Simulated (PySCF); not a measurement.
**One shape, several levels: triplet SF2**

We compute a comparison of 6 runs (U-revPBE/def2-TZVP, U-wB97X/def2-TZVP, UBHLYP/def2-TZVP, UM06-L/def2-TZVP, USVWN5/def2-TZVP, UCCSD(T)/def2-TZVP) of triplet SF2. 

The results are computed with PySCF 2.14.0.

3 further runs of the same task are left out: 3 set aside as unsound or not needed. Runs told in other sessions of the task aren't counted.

**Experimental background.**

Sulfur difluoride (SF$_2$), free molecule

Sulfur difluoride is a bent triatomic molecule with a singlet ground state, $\tilde{X}\,^1A_1$ [5]. The data below refer to the gas, except for one set of vibrational frequencies measured in a matrix.

Microwave spectroscopy gives an S–F bond length of $1.5921$ Å and an F–S–F angle of $98.20^\circ$, as compiled in a reference work [2]. A second compilation lists $158.8$ pm and $98^\circ$ [1]. The two lengths differ by about $0.4$ pm, while the angles agree to the nearest degree.

The electric dipole moment is tabulated as $3.50 \times 10^{-30}$ C m [3] and as $1.05$ D [4], which are the same value to the precision quoted.

For the vibrational fundamentals of the ground state, a compilation of gas-phase spectroscopy gives $840$ cm$^{-1}$ for the symmetric stretch $\nu_1$, $357$ cm$^{-1}$ for the bend $\nu_2$ and $809$ cm$^{-1}$ for the antisymmetric stretch $\nu_3$ [7]. Later high-resolution work on the gas places $\nu_3$ a few wavenumbers higher. Compiled values for the matrix-isolated molecule are $825.4$, $357.5$ and $799.2$ cm$^{-1}$ in the same order [6]. The matrix values of the two stretches are thus lower by about $15$ and $10$ cm$^{-1}$, whereas the bend is almost unchanged. Anharmonicity puts the observed stretching fundamentals below the corresponding harmonic frequencies, by roughly $10$ cm$^{-1}$.

Three $5p$ Rydberg states have been observed by mass-selective (3+1) resonance-enhanced multiphoton ionization of $^{32}$SF$_2$, made by a pulsed discharge through SF$_6$ and argon in a molecular beam [5]. Their 0–0 band origins, given as three-photon energies above the vibrationless level of the ground state, are $71837$ cm$^{-1}$ for $\tilde{K}(5p_1)$, $72134$ cm$^{-1}$ for $\tilde{L}(5p_2)$ and $72336$ cm$^{-1}$ for $\tilde{M}(5p_3)$ [5]. These are energies between vibrational levels, and neither vertical excitation energies nor maxima of one-photon absorption. The symmetric S–F stretch, read from the band intervals of each progression, is $915$ cm$^{-1}$ in $\tilde{K}$, $912$ cm$^{-1}$ in $\tilde{L}$ and $926$ cm$^{-1}$ in $\tilde{M}$ [5]. These three frequencies describe the excited states and are to be compared with calculations on those states, not on the ground state.

Sources

[1] a printed reference work, on bonding and geometry of period 3 fluorides
[2] a printed reference work, on gas-phase molecular structures of inorganic molecules
[3] a printed reference work, on dipole and quadrupole moments of gas molecules
[4] a printed reference work, on electric dipole moments of small molecules
[5] "Observation of the 5p Rydberg states of sulfur difluoride radical by resonance-enhanced multiphoton ionization spectroscopy" (2008, arXiv:0808.1200)
[6] a printed reference work, on vibrational frequencies of triatomic metal halide molecules
[7] a printed reference work, on vibrational frequencies of triatomic metal halides

This is context; the session makes no direct comparison.

## Step 1: The structure to begin with

The species is SF2 (3 atoms), meant as a triplet with charge 0. SMILES of the parent species: `FSF`. The shape is that of a GFN2-xTB optimisation. That shape belongs to the parent species and isn't relaxed for this state.

Bond lengths: F1–S2 1.632 Å, S2–F3 1.632 Å. Angles: F1–S2–F3 97.2°.

## Step 2: The energy at U-revPBE/def2-TZVP (run 1)

run.py

```python
from pyscf import gto, dft

mol = gto.Mole()
mol.atom = [
    ('F', (0.454740, 1.131520, 0.375070)),
    ('S', (-0.626960, 0.131720, -0.328340)),
    ('F', (0.172220, -1.263230, -0.046730)),
]
mol.verbose = 3
mol.spin = 2
mol.basis = 'def2-tzvp'
mol.max_memory = 1860
mol.build()

mf = dft.UKS(mol)
mf.xc = 'revpbe'
mf.conv_tol = 1e-10
mf.grids.level = 5
mf.kernel()
if not mf.converged:
    mf = mf.newton().run(mf.mo_coeff, mf.mo_occ)

etot = mf.e_tot
print('E(%s) = %.9f' % ('REVPBE', etot))
```

The run is started by

```
$ OMP_NUM_THREADS=1 python run.py
```

Output:

```text
WARN: HOMO -0.109352118006508 >= LUMO -0.226130541598707

WARN: HOMO -0.134574478529811 >= LUMO -0.197888580192739

WARN: HOMO -0.129078617601432 >= LUMO -0.199452201893436

WARN: HOMO -0.134287976661822 >= LUMO -0.19676960244982

WARN: HOMO -0.135564272842191 >= LUMO -0.198391427572197

WARN: HOMO -0.134347036630835 >= LUMO -0.196997438177839

WARN: HOMO -0.134068221485794 >= LUMO -0.196595593782554

WARN: HOMO -0.134357180392462 >= LUMO -0.19675398117748

WARN: HOMO -0.134351745614888 >= LUMO -0.196721088386973

WARN: HOMO -0.134347767130631 >= LUMO -0.196715818936845

WARN: HOMO -0.134347589434204 >= LUMO -0.196715179653083

WARN: HOMO -0.13434742903696 >= LUMO -0.196715304043089

converged SCF energy = -597.71370370538  <S^2> = 2.00322  2S+1 = 3.0021459
E(REVPBE) = -597.713703705
```

Wall time 18 s (1 thread of Arm Neoverse V1, shared host); peak memory 0.49 GiB.

## Step 3: A single-point energy at U-wB97X/def2-TZVP (run 2)

job.py

```python
from pyscf import gto, dft

mol = gto.M(
    atom=[
    ('F', (0.454740, 1.131520, 0.375070)),
    ('S', (-0.626960, 0.131720, -0.328340)),
    ('F', (0.172220, -1.263230, -0.046730)),
],
    basis='def2-tzvp',
    max_memory=1860,
    charge=0,
    spin=2,
    verbose=3,
)

mf = dft.UKS(mol, xc='wb97x')
mf.grids.level = 5
mf.conv_tol = 1e-10
mf.kernel()
if not mf.converged:
    mf = mf.newton().run(mf.mo_coeff, mf.mo_occ)

energy = mf.e_tot
print('E = %.10f Eh' % energy)
```

The run is started by

```
$ OMP_NUM_THREADS=1 python job.py
```

Output:

```text
WARN: HOMO -0.0893539466191596 >= LUMO -0.253263933276038

converged SCF energy = -597.789105644302  <S^2> = 2.0072168  2S+1 = 3.0048073
E = -597.7891056443 Eh
```

Run time: 31 s. Hardware: 1 thread of Arm Neoverse V1, shared host; peak memory 0.5 GiB.

Run 3 isn't shown in full; the table further down has it.

## Step 4: The energy at UM06-L/def2-TZVP (run 4)

calc.py

```python
from pyscf import gto, dft

mol = gto.M(
    atom=[
    ('F', (0.454740, 1.131520, 0.375070)),
    ('S', (-0.626960, 0.131720, -0.328340)),
    ('F', (0.172220, -1.263230, -0.046730)),
],
    basis='def2-tzvp',
    verbose=3,
    max_memory=1860,
    spin=2,
)

myscf = dft.UKS(mol, xc='m06-l')
myscf.grids.level = 5
myscf.conv_tol = 1e-10
myscf.kernel()
if not myscf.converged:
    myscf = myscf.newton().run(myscf.mo_coeff, myscf.mo_occ)

energy = myscf.e_tot
print('E(%s) = %.9f' % ('M06-L', energy))
```

The run is started by

```
$ OMP_NUM_THREADS=1 python calc.py
```

Output:

```text
WARN: HOMO -0.112683463771129 >= LUMO -0.237527107262864

WARN: HOMO -0.141701019920555 >= LUMO -0.2051363512862

WARN: HOMO -0.131800891174582 >= LUMO -0.201518295697646

WARN: HOMO -0.136468488349414 >= LUMO -0.196016459371677

WARN: HOMO -0.137391317472619 >= LUMO -0.196446487684995

WARN: HOMO -0.136078310592222 >= LUMO -0.194859405260459

WARN: HOMO -0.135985450976083 >= LUMO -0.194648143957295

WARN: HOMO -0.136263149987259 >= LUMO -0.194812134128391

WARN: HOMO -0.136253726621352 >= LUMO -0.194788111973381

WARN: HOMO -0.136249894868914 >= LUMO -0.194782351647014

WARN: HOMO -0.136249776848765 >= LUMO -0.19478227942728

WARN: HOMO -0.136249812287723 >= LUMO -0.194782606961013

converged SCF energy = -597.795505977238  <S^2> = 2.0052695  2S+1 = 3.003511
E(M06-L) = -597.795505977
```

Wall time 44 s (1 thread of Arm Neoverse V1, shared host); peak memory 0.54 GiB.

Run 5 isn't shown in full; the table further down has it.

## Step 5: The energy at UCCSD(T)/def2-TZVP (run 6)

run.py

```python
from pyscf import gto, cc

molecule = gto.Mole()
molecule.atom = [
    ('F', (0.454740, 1.131520, 0.375070)),
    ('S', (-0.626960, 0.131720, -0.328340)),
    ('F', (0.172220, -1.263230, -0.046730)),
]
molecule.verbose = 3
molecule.max_memory = 1860
molecule.basis = 'def2-tzvp'
molecule.spin = 2
molecule.build()

hf = molecule.UHF()
hf.conv_tol = 1e-10
hf.kernel()
if not hf.converged:
    hf = hf.newton().run(hf.mo_coeff, hf.mo_occ)

mycc = cc.CCSD(hf, frozen=7)
mycc.kernel()
e_t = mycc.ccsd_t()
e_tot = mycc.e_tot + e_t
print('E(%s) = %.9f' % ('CCSD(T)', e_tot))
```

The run is started by

```
$ OMP_NUM_THREADS=1 python run.py
```

Output:

```text
WARN: HOMO -0.0470512762312885 >= LUMO -0.231829858324915

converged SCF energy = -596.362027869191  <S^2> = 2.0349771  2S+1 = 3.0232282
E(UCCSD) = -597.0347369550813  E_corr = -0.6727090858907014
UCCSD(T) correction = -0.0253011321307335
E(CCSD(T)) = -597.060038087
```

Wall time 4.4 min (1 thread of Arm Neoverse V1, shared host); peak memory 3.2 GiB.

## Step 6: The series

| run | level | integration grid | frozen core orbitals | energy (Eh) | dipole moment (D) of the reference | HOMO energy (eV) | ⟨S²⟩ | wall time |
| --- | --- | --- | --- | --- | --- | --- | --- | --- |
| 1 | U-revPBE/def2-TZVP | 5 | – | -597.713704 | 0.74 | -3.66 | 2.003 | 18 s |
| 2 | U-wB97X/def2-TZVP | 5 | – | -597.789106 | 1.08 | -7.47 | 2.007 | 31 s |
| 3 | UBHLYP/def2-TZVP | 5 | – | -597.757097 | 1.27 | -6.46 | 2.012 | 21 s |
| 4 | UM06-L/def2-TZVP | 5 | – | -597.795506 | 0.84 | -3.71 | 2.005 | 44 s |
| 5 | USVWN5/def2-TZVP | 5 | – | -595.232280 | 0.80 | -3.78 | 2.001 | 12 s |
| 6 | UCCSD(T)/def2-TZVP | – | 7 | -597.060038 | 1.49 | -8.77 | 2.035 | 4.4 min |

## Step 7: Outcome

| quantity | value |
| --- | --- |
| run 6: total energy | -597.06004 Eh |
| run 6: dipole moment (Hartree–Fock density) | 1.49 D |
| run 6: HOMO energy (Hartree–Fock orbitals) (highest over α and β) | -8.77 eV |
| run 6: LUMO energy (Hartree–Fock orbitals) (lowest over α and β) | -0.03 eV |
| run 6: correlation energy (7 core orbitals frozen) | -698.0 mEh |
| run 6: (T) correction | -25.30 mEh |
| run 6: ⟨S²⟩ of the reference determinant | 2.035 |
| run 6: T1 diagnostic | 0.022 |

In words: Over runs 1, 2, 3, 4, 5 the dipole moment (its size) runs from 0.74 D (U-revPBE/def2-TZVP) to 1.27 D (UBHLYP/def2-TZVP). Totals of different functionals can't be ranked against each other. All runs together took 6.5 min, the longest 4.4 min.
